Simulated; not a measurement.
# NaCl: elastic constants, part 2 of 2

The task, for NaCl: relax the cell, relax to small forces and stress and get the elastic tensor.

DFT PBE, scalar-relativistic, plane waves, PAW. The steps go on from the part before.

## Step 4: Tight relaxation for the response runs

The COD entry's cell or inner coordinates are ideal or old and differ from later refinements, so a difference from it is no clean test against experiment.

Response functions are second derivatives at a minimum, so forces and stress are first brought close to zero on the mesh and occupations that the response runs use.

File input.yaml:

```yaml
crystal:
  lattice:
    - [0.0, 2.8470933557, 2.8470933557]
    - [2.8470933557, 0.0, 2.8470933557]
    - [2.8470933557, 2.8470933557, 0.0]
  atoms:
    - { symbol: Na, position: [0.0, 0.0, 0.0] }
    - { symbol: Cl, position: [0.5, 0.5, 0.5] }
basis:
  ecutwfc: 420
kpoints:
  mp_grid: { grid: [8, 8, 8] }
hamiltonian:
  xc: pbe
scf:
  occupations: { method: fixed }
output:
  forces: true
  stress: true
  eigenvalues: true
relax:
  adjacent_minimum: "off"
  f_tol: 0.001
  max_steps: 60
  cell: { stress_tol: 0.01 }
```

Launch:

```console
$ dft run input.yaml --threads 1 --pin off --max-ram 3072MiB --backend cpu --events-out ev --progress --plain --runs-dir out
```

The log of the run, cut to the lines that bear on the results:

```text
Warning: RAYON_NUM_THREADS=1 ignored (pool sized by the plan → 1); use --threads N
[...]
Pseudopotentials: kind: paw
Pseudopotential: Na, paw, valence charge 9, recommended cutoff 420 eV (normal), Na.paw
Pseudopotential: Cl, paw, valence charge 7, recommended cutoff 420 eV (normal), Cl.paw
Functional definition: PBE
[...]
Crystal: 2 atoms, lattice volume = 46.157 Å³
Basis set: ecut = 420 eV, 893 PW (Γ), exchange–correlation on 54×54×54 points (8 copies of the dense FFT grid, shifted against one another)
Bands: 12, of which v1, the nominal top of the filled ones, is band 8 counted from 1 (7 counted from 0)
Symmetry: 48 space group operations
Space group: Fm-3m (ITA 225), of the structure as read, at distance tolerance 3.6e-5 Å
k-points: 29 of 512
[...]
SCF iter   1: F=—  HF=-2569.555117 eV  |F-HF|=—  |Δ(HF+E_count)|=         —  Δρ=8.94e-4  dr2=5.34e-4  ethr=1.77e-3  ⟨swp⟩=5.0  Hψ=1766  notcnv=0  defer=46
[...]
--- Stress (GPa, compression-positive) ---
        0.007640      -0.000000      -0.000000
       -0.000000       0.007640       0.000000
       -0.000000       0.000000       0.007640
  P = ⅓ Tr σ = 0.0076 GPa (0.076 kbar)
--- Band table (eV; the first three rows and the last of 29) ---
  k-point 0: bands = ["-48.0806", "-19.9908", "-19.9908", "-19.9908", "-11.7061", "0.8865", "0.8865", "0.8865", "5.8834", "11.8914", "11.8914", "11.8914"]
[...]
--- Relaxed structure (2 steps of the walk, 2 accepted, 1 SCFs on fresh bases) ---
  F+E_penalty+E_count = -2569.55500950 eV   max|allowed force component| = 2.112e-30 eV/Å   (the final SCF, on the basis selected at the relaxed cell)
  cell:  # Å, volume = 46.1829 Å³
    - [1.0190744065791179e-34, 2.847630319520963, 2.847630319520963]
    - [2.847630319520963, -2.5476860164477963e-35, 2.847630319520963]
    - [2.847630319520963, 2.847630319520963, -4.331066227961252e-34]
  atoms:
    - { symbol: Na, position: [-1.2111007022333036e-37, 1.2661507341529994e-37, 2.1469512448681295e-37] }
    - { symbol: Cl, position: [0.5, 0.5, 0.5] }
```

It took 2.7 s on 1 thread of Intel Xeon Platinum 8488C (Sapphire Rapids), shared host; peak memory 0.33 GiB.

Relaxation path:

```
step  energy from step 1 (eV/cell)  largest force component (eV/Å)  pressure (GPa)  volume (Å³)
   1                        0.0000                          0.0000            0.02        46.16
   2                        0.0000                          0.0000            0.01        46.18
   3                        0.0000                          0.0000            0.01        46.18
```

Step 1 is the start. Step 3 repeats the geometry before it on a plane-wave basis chosen anew for that cell, so its energy need not be comparable with the rows above.

Lengths and angles in the start's conventional setting:

|  | before | after | change |
| --- | --- | --- | --- |
| a (Å) | 5.694 | 5.695 | 0.0 % |
| b (Å) | 5.694 | 5.695 | 0.0 % |
| c (Å) | 5.694 | 5.695 | 0.0 % |
| volume (Å³/atom) | 23.08 | 23.09 | +0.1 % |
| shortest distance (Å) | 2.847 | 2.848 | 0.0 % |
| space group (0.01 Å) | Fm-3m | Fm-3m | same |

Forces and stress were held to the start's 48 operations: a distortion of lower symmetry was not tested.

## Step 5: Strained cells: the elastic tensor

File input.yaml:

```yaml
crystal:
  lattice:
    - [0.0, 2.8476303195, 2.8476303195]
    - [2.8476303195, 0.0, 2.8476303195]
    - [2.8476303195, 2.8476303195, 0.0]
  atoms:
    - { symbol: Na, position: [0.0, 0.0, 0.0] }
    - { symbol: Cl, position: [0.5, 0.5, 0.5] }
basis:
  ecutwfc: 420
kpoints:
  mp_grid: { grid: [8, 8, 8] }
hamiltonian:
  xc: pbe
scf:
  occupations: { method: fixed }
output:
  forces: true
  stress: true
  eigenvalues: true
elastic:
  mode: relaxed_ion
  stencil: two_point
```

Launch:

```console
$ dft run input.yaml --threads 1 --pin off --max-ram 3072MiB --backend cpu --events-out ev --progress --plain --runs-dir out
```

The log of the run, cut to the lines that bear on the results:

```text
Warning: RAYON_NUM_THREADS=1 ignored (pool sized by the plan → 1); use --threads N
[...]
[... 4 set-up lines as earlier in the session ...]
[...]
Crystal: 2 atoms, lattice volume = 46.183 Å³
Basis set: ecut = 420 eV, 893 PW (Γ), exchange–correlation on 54×54×54 points (8 copies of the dense FFT grid, shifted against one another)
Bands: 12, of which v1, the nominal top of the filled ones, is band 8 counted from 1 (7 counted from 0)
[... 2 set-up lines as earlier in the session ...]
k-points: 29 of 512
[...]
SCF iter   1: F=—  HF=-2569.555118 eV  |F-HF|=—  |Δ(HF+E_count)|=         —  Δρ=9.17e-4  dr2=5.54e-4  ethr=1.77e-3  ⟨swp⟩=5.0  Hψ=1764  notcnv=0  defer=46
[...]
  moduli (Voigt/Reuss/Hill, GPa): K = 23.69/23.69/23.69   G = 14.50/14.06/14.28   E = 35.68   ν = 0.249
  mechanically stable: yes (min eigenvalue of sym C = 12.37 GPa)
  strain η (Voigt 11):  stress-route row diagonal C_11 = 47.28 GPa, energy-path curvature d²(F+E_count+ΔE)/dδ²/Ω₀ = 47.37 GPa
         δ    σ_11 (GPa)             F (eV)   n_scf  n_hpsi   n_pw
    -2.000e-3      -0.1037       -2569.5549763       7   12406    934   relax 0 steps, max|allowed force component| 1.16e-30 eV/Å
     2.000e-3       0.0855       -2569.5549860       7   12527    934   relax 0 steps, max|allowed force component| 1.37e-29 eV/Å
  strain η (Voigt 23):  stress-route row diagonal C_44 = 12.37 GPa, energy-path curvature d²(F+E_count+ΔE)/dδ²/Ω₀ = 12.36 GPa
         δ    σ_23 (GPa)             F (eV)   n_scf  n_hpsi   n_pw
    -2.000e-3      -0.0247       -2569.5550013       8   22180    934   relax 0 steps, max|allowed force component| 1.44e-29 eV/Å
     2.000e-3       0.0247       -2569.5550013      10   26376    934   relax 0 steps, max|allowed force component| 5.32e-30 eV/Å
```

It took 11 s on 1 thread of Intel Xeon Platinum 8488C (Sapphire Rapids), shared host; peak memory 0.38 GiB.

What follows for a polycrystal (Hill averages; density 2.101 g/cm³):

| quantity | value |
| --- | --- |
| bulk modulus B | 23.7 GPa |
| shear modulus G | 14.3 GPa |
| B/G | 1.66 |
| universal anisotropy index | 0.16 |
| sound speeds v_l, v_t | 4510, 2607 m/s |
| Debye temperature Θ | 303 K |

Young's modulus by Cartesian direction:

| direction | E (GPa) |
| --- | --- |
| (1, 0, 0) | 43 |
| (0, 1, 0) | 43 |
| (0, 0, 1) | 43 |
| (1, 1, 0) | 34 |
| (1, 0, 1) | 34 |
| (0, 1, 1) | 34 |
| (1, 1, 1) | 32 |

## Step 6: Summary of results

The summary covers parts 1 to 2. Changes of volume or cell count from the first structure of part 1.

```
                                                               quantity                                                                      value
                                            relaxed cell (conventional)  a = 5.695 Å, b = 5.695 Å, c = 5.695 Å, α = 90.00°, β = 90.00°, γ = 90.00°
                                                   space group (0.01 Å)                                                            Fm-3m (No. 225)
                                                                 volume                                                              23.09 Å³/atom
formation energy (elements from runs with the same settings, not shown)                                                              -1.85 eV/atom
                                            C11, C12, C44 (relaxed-ion)                                                             47, 12, 12 GPa
                                           B, G, E (Hill) (relaxed-ion)                                                             24, 14, 36 GPa
                                            Poisson ratio (relaxed-ion)                                                                       0.25
                                                      Debye temperature                                                                      303 K
```

**Reading.** The cell grew by 4.1 % in volume on relaxing. PBE usually gives cells somewhat too large. The tensor is positive definite (least eigenvalue 12 GPa), so the crystal resists every homogeneous strain. By Pugh's rule of thumb B/G = 1.66 (under 1.75) points to a brittle solid; Young's modulus ranges from about 32 to 43 GPa with direction. Against the measured Debye temperature of NaCl, 321 K (0 K; a printed reference work, textbook, original work of 1967), the calculated 303 K is off by -5.7 %.
